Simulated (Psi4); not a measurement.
# r2SCAN/cc-pVTZ (sweep point 7) run of SF2 (SMILES FSF)

Aim: the vertical electron affinity of SF2 at r2SCAN/cc-pVTZ (sweep point 7), from 2 runs. 

The results are computed with Psi4 1.11.

4 further runs of the same task are left out: 4 set aside as unsound or not needed.

**What is known from experiment.**

Sulfur difluoride (SF$_2$), free molecule

Sulfur difluoride is a bent triatomic molecule with a singlet ground state, $\tilde{X}\,^1A_1$ [5]. The data below refer to the gas, except for one set of vibrational frequencies measured in a matrix.

Microwave spectroscopy gives an S–F bond length of $1.5921$ Å and an F–S–F angle of $98.20^\circ$, as compiled in a reference work [2]. A second compilation lists $158.8$ pm and $98^\circ$ [1]. The two lengths differ by about $0.4$ pm, while the angles agree to the nearest degree.

The electric dipole moment is tabulated as $3.50 \times 10^{-30}$ C m [3] and as $1.05$ D [4], which are the same value to the precision quoted.

For the vibrational fundamentals of the ground state, a compilation of gas-phase spectroscopy gives $840$ cm$^{-1}$ for the symmetric stretch $\nu_1$, $357$ cm$^{-1}$ for the bend $\nu_2$ and $809$ cm$^{-1}$ for the antisymmetric stretch $\nu_3$ [7]. Later high-resolution work on the gas places $\nu_3$ a few wavenumbers higher. Compiled values for the matrix-isolated molecule are $825.4$, $357.5$ and $799.2$ cm$^{-1}$ in the same order [6]. The matrix values of the two stretches are thus lower by about $15$ and $10$ cm$^{-1}$, whereas the bend is almost unchanged. Anharmonicity puts the observed stretching fundamentals below the corresponding harmonic frequencies, by roughly $10$ cm$^{-1}$.

Three $5p$ Rydberg states have been observed by mass-selective (3+1) resonance-enhanced multiphoton ionization of $^{32}$SF$_2$, made by a pulsed discharge through SF$_6$ and argon in a molecular beam [5]. Their 0–0 band origins, given as three-photon energies above the vibrationless level of the ground state, are $71837$ cm$^{-1}$ for $\tilde{K}(5p_1)$, $72134$ cm$^{-1}$ for $\tilde{L}(5p_2)$ and $72336$ cm$^{-1}$ for $\tilde{M}(5p_3)$ [5]. These are energies between vibrational levels, and neither vertical excitation energies nor maxima of one-photon absorption. The symmetric S–F stretch, read from the band intervals of each progression, is $915$ cm$^{-1}$ in $\tilde{K}$, $912$ cm$^{-1}$ in $\tilde{L}$ and $926$ cm$^{-1}$ in $\tilde{M}$ [5]. These three frequencies describe the excited states and are to be compared with calculations on those states, not on the ground state.

Sources

[1] a printed reference work, on bonding and geometry of period 3 fluorides
[2] a printed reference work, on gas-phase molecular structures of inorganic molecules
[3] a printed reference work, on dipole and quadrupole moments of gas molecules
[4] a printed reference work, on electric dipole moments of small molecules
[5] "Observation of the 5p Rydberg states of sulfur difluoride radical by resonance-enhanced multiphoton ionization spectroscopy" (2008, arXiv:0808.1200)
[6] a printed reference work, on vibrational frequencies of triatomic metal halide molecules
[7] a printed reference work, on vibrational frequencies of triatomic metal halides

This is context; the session makes no direct comparison.

## 1. The structure to begin with

SF2: 3 atoms, total charge 0, spin state singlet. As SMILES, `FSF`. The coordinates come from a GFN2-xTB relaxation.

Bond lengths: F1–S2 1.632 Å, S2–F3 1.632 Å. Angles: F1–S2–F3 97.2°.

## 2. The energy at r2SCAN/cc-pVTZ (sweep point 7)

calc.inp

```
memory 1.6 GB

molecule {
  0 1
  F      0.454740     1.131520     0.375070
  S     -0.626960     0.131720    -0.328340
  F      0.172220    -1.263230    -0.046730
  symmetry c1
}

set basis cc-pVTZ
set reference rks
set puream true
set scf_type pk
set dft_radial_points 150
set dft_spherical_points 974

e_tot = energy("r2scan")
print_variables()
```

On the command line:

```sh
psi4 calc.inp calc.out -n 1
```

calc.out:

```text
[...]
  Running in c1 symmetry.
[...]
  Nuclear repulsion =  110.880898127985276
[...]
  Multiplicity = 1
[...]
  Nalpha       = 17
  Nbeta        = 17
[...]
    Number of basis functions: 94
[...]
   @RKS iter   1:  -597.75886322990209   -1.89064e-01   4.56573e-03 DIIS/ADIIS
[...]
   @RKS iter   8:  -597.80722662698042   -4.50145e-08   8.12238e-07 DIIS
[...]
    Orbital Energies [Eh]
    ---------------------
    Doubly Occupied:
       1A    -88.703678     2A    -24.533582     3A    -24.533537
       4A     -7.982328     5A     -5.933662     6A     -5.929309
       7A     -5.913214     8A     -1.213588     9A     -1.177946
      10A     -0.701616    11A     -0.526100    12A     -0.479482
      13A     -0.456680    14A     -0.410474    15A     -0.401126
      16A     -0.399970    17A     -0.226475
[...]
  @RKS Final Energy:  -597.80722662698042
   => Energetics <=
    Nuclear Repulsion Energy =            110.8808981279852759
    One-Electron Energy =               -1048.6578452425669639
    Two-Electron Energy =                 386.4299578170510472
    DFT Exchange-Correlation Energy =     -46.4602373294498321
    Empirical Dispersion Energy =           0.0000000000000000
    VV10 Nonlocal Energy =                  0.0000000000000000
    Total Energy =                       -597.8072266269804231
[...]
 Multipole Moments:
 ------------------------------------------------------------------------------------
     Multipole            Electronic (a.u.)      Nuclear  (a.u.)        Total (a.u.)
 ------------------------------------------------------------------------------------
 L = 1.  Multiply by 2.5417464519 to convert [e a0] to [Debye]
 Dipole X            :          0.4670888           -0.9302913           -0.4632025
 Dipole Y            :         -0.0876178            0.1739936            0.0863758
 Dipole Z            :         -0.0000000           -0.0000000           -0.0000000
 Magnitude           :                                                    0.4711871
[...]
```

It took 22 s on 1 thread of AMD EPYC 9R45 (Zen 5), shared host; peak memory 1.1 GiB.

## 3. The doublet anion, same level

f2s.dat

```
memory 1600 MB

molecule system {
  -1 2
  F      0.454740     1.131520     0.375070
  S     -0.626960     0.131720    -0.328340
  F      0.172220    -1.263230    -0.046730
  symmetry c1
}

set globals {
  basis                cc-pVTZ
  reference            uks
  puream               true
  scf_type             pk
  dft_radial_points    150
  dft_spherical_points 974
  maxiter              150
}

energy("r2scan")
```

On the command line:

```sh
psi4 f2s.dat f2s.out -n 1
```

f2s.out:

```text
[...]
  Running in c1 symmetry.
[...]
  Nuclear repulsion =  110.880898127985276
[...]
  Multiplicity = 2
[...]
  Nalpha       = 18
  Nbeta        = 17
[...]
    Number of basis functions: 94
[...]
   @UKS iter   1:  -597.67078341573017   -1.00984e-01   6.11514e-03 ADIIS/DIIS
[...]
   @UKS iter   9:  -597.78560932005064   -7.49673e-08   7.90888e-07 DIIS
[...]
   @S^2 Observed:                7.545832507E-01
[...]
    Orbital Energies [Eh]
    ---------------------
    Alpha Occupied:
       1A    -88.359772     2A    -24.228507     3A    -24.228424
       4A     -7.640846     5A     -5.589332     6A     -5.589244
       7A     -5.574822     8A     -0.923991     9A     -0.890269
      10A     -0.408365    11A     -0.243396    12A     -0.194312
      13A     -0.174890    14A     -0.130547    15A     -0.120561
      16A     -0.111763    17A      0.063218    18A      0.154188
    Alpha Virtual:
      19A      0.214748    20A      0.505259    21A      0.508172
      22A      0.514082    23A      0.535805    24A      0.618976
      25A      0.632571    26A      0.663192    27A      0.680793
[...]
  @UKS Final Energy:  -597.78560932005064
   => Energetics <=
    Nuclear Repulsion Energy =            110.8808981279852759
    One-Electron Energy =               -1059.0371739309252916
    Two-Electron Energy =                 397.1969398867190648
    DFT Exchange-Correlation Energy =     -46.8262734038296173
    Empirical Dispersion Energy =           0.0000000000000000
    VV10 Nonlocal Energy =                  0.0000000000000000
    Total Energy =                       -597.7856093200506393
[...]
 Multipole Moments:
 ------------------------------------------------------------------------------------
     Multipole            Electronic (a.u.)      Nuclear  (a.u.)        Total (a.u.)
 ------------------------------------------------------------------------------------
 L = 1.  Multiply by 2.5417464519 to convert [e a0] to [Debye]
 Dipole X            :          1.3548456           -0.9302913            0.4245543
 Dipole Y            :         -0.2537583            0.1739936           -0.0797647
 Dipole Z            :          0.0000000           -0.0000000            0.0000000
 Magnitude           :                                                    0.4319824
[...]
```

Wall time 37 s (1 thread of AMD EPYC 9R45 (Zen 5), shared host); peak memory 1.1 GiB.

## 4. What came out

At r2SCAN/cc-pVTZ (sweep point 7):

| quantity | value |
| --- | --- |
| singlet SF2: total energy | -597.80723 Eh |
| singlet SF2: dipole moment | 1.20 D |
| singlet SF2: HOMO energy | -6.16 eV |
| singlet SF2: LUMO energy | -2.92 eV |
| singlet SF2: HOMO–LUMO gap | 3.24 eV |
| doublet anion: total energy | -597.78561 Eh |
| doublet anion: HOMO energy (highest over α and β) | 4.20 eV |
| doublet anion: LUMO energy (lowest over α and β) | 5.84 eV |
| doublet anion: ⟨S²⟩ | 0.755 |
| vertical electron affinity (to the doublet anion) | -0.588 eV |

The anion lies 0.59 eV (56.8 kJ/mol) above the neutral: the electron isn't bound at this level, and such a value depends on the basis. Without diffuse functions anions come out too high. The HOMO (doublet anion) lies at positive energy, 4.20 eV, as semi-local functionals often give for anions; only total energies tell whether the electron is bound.
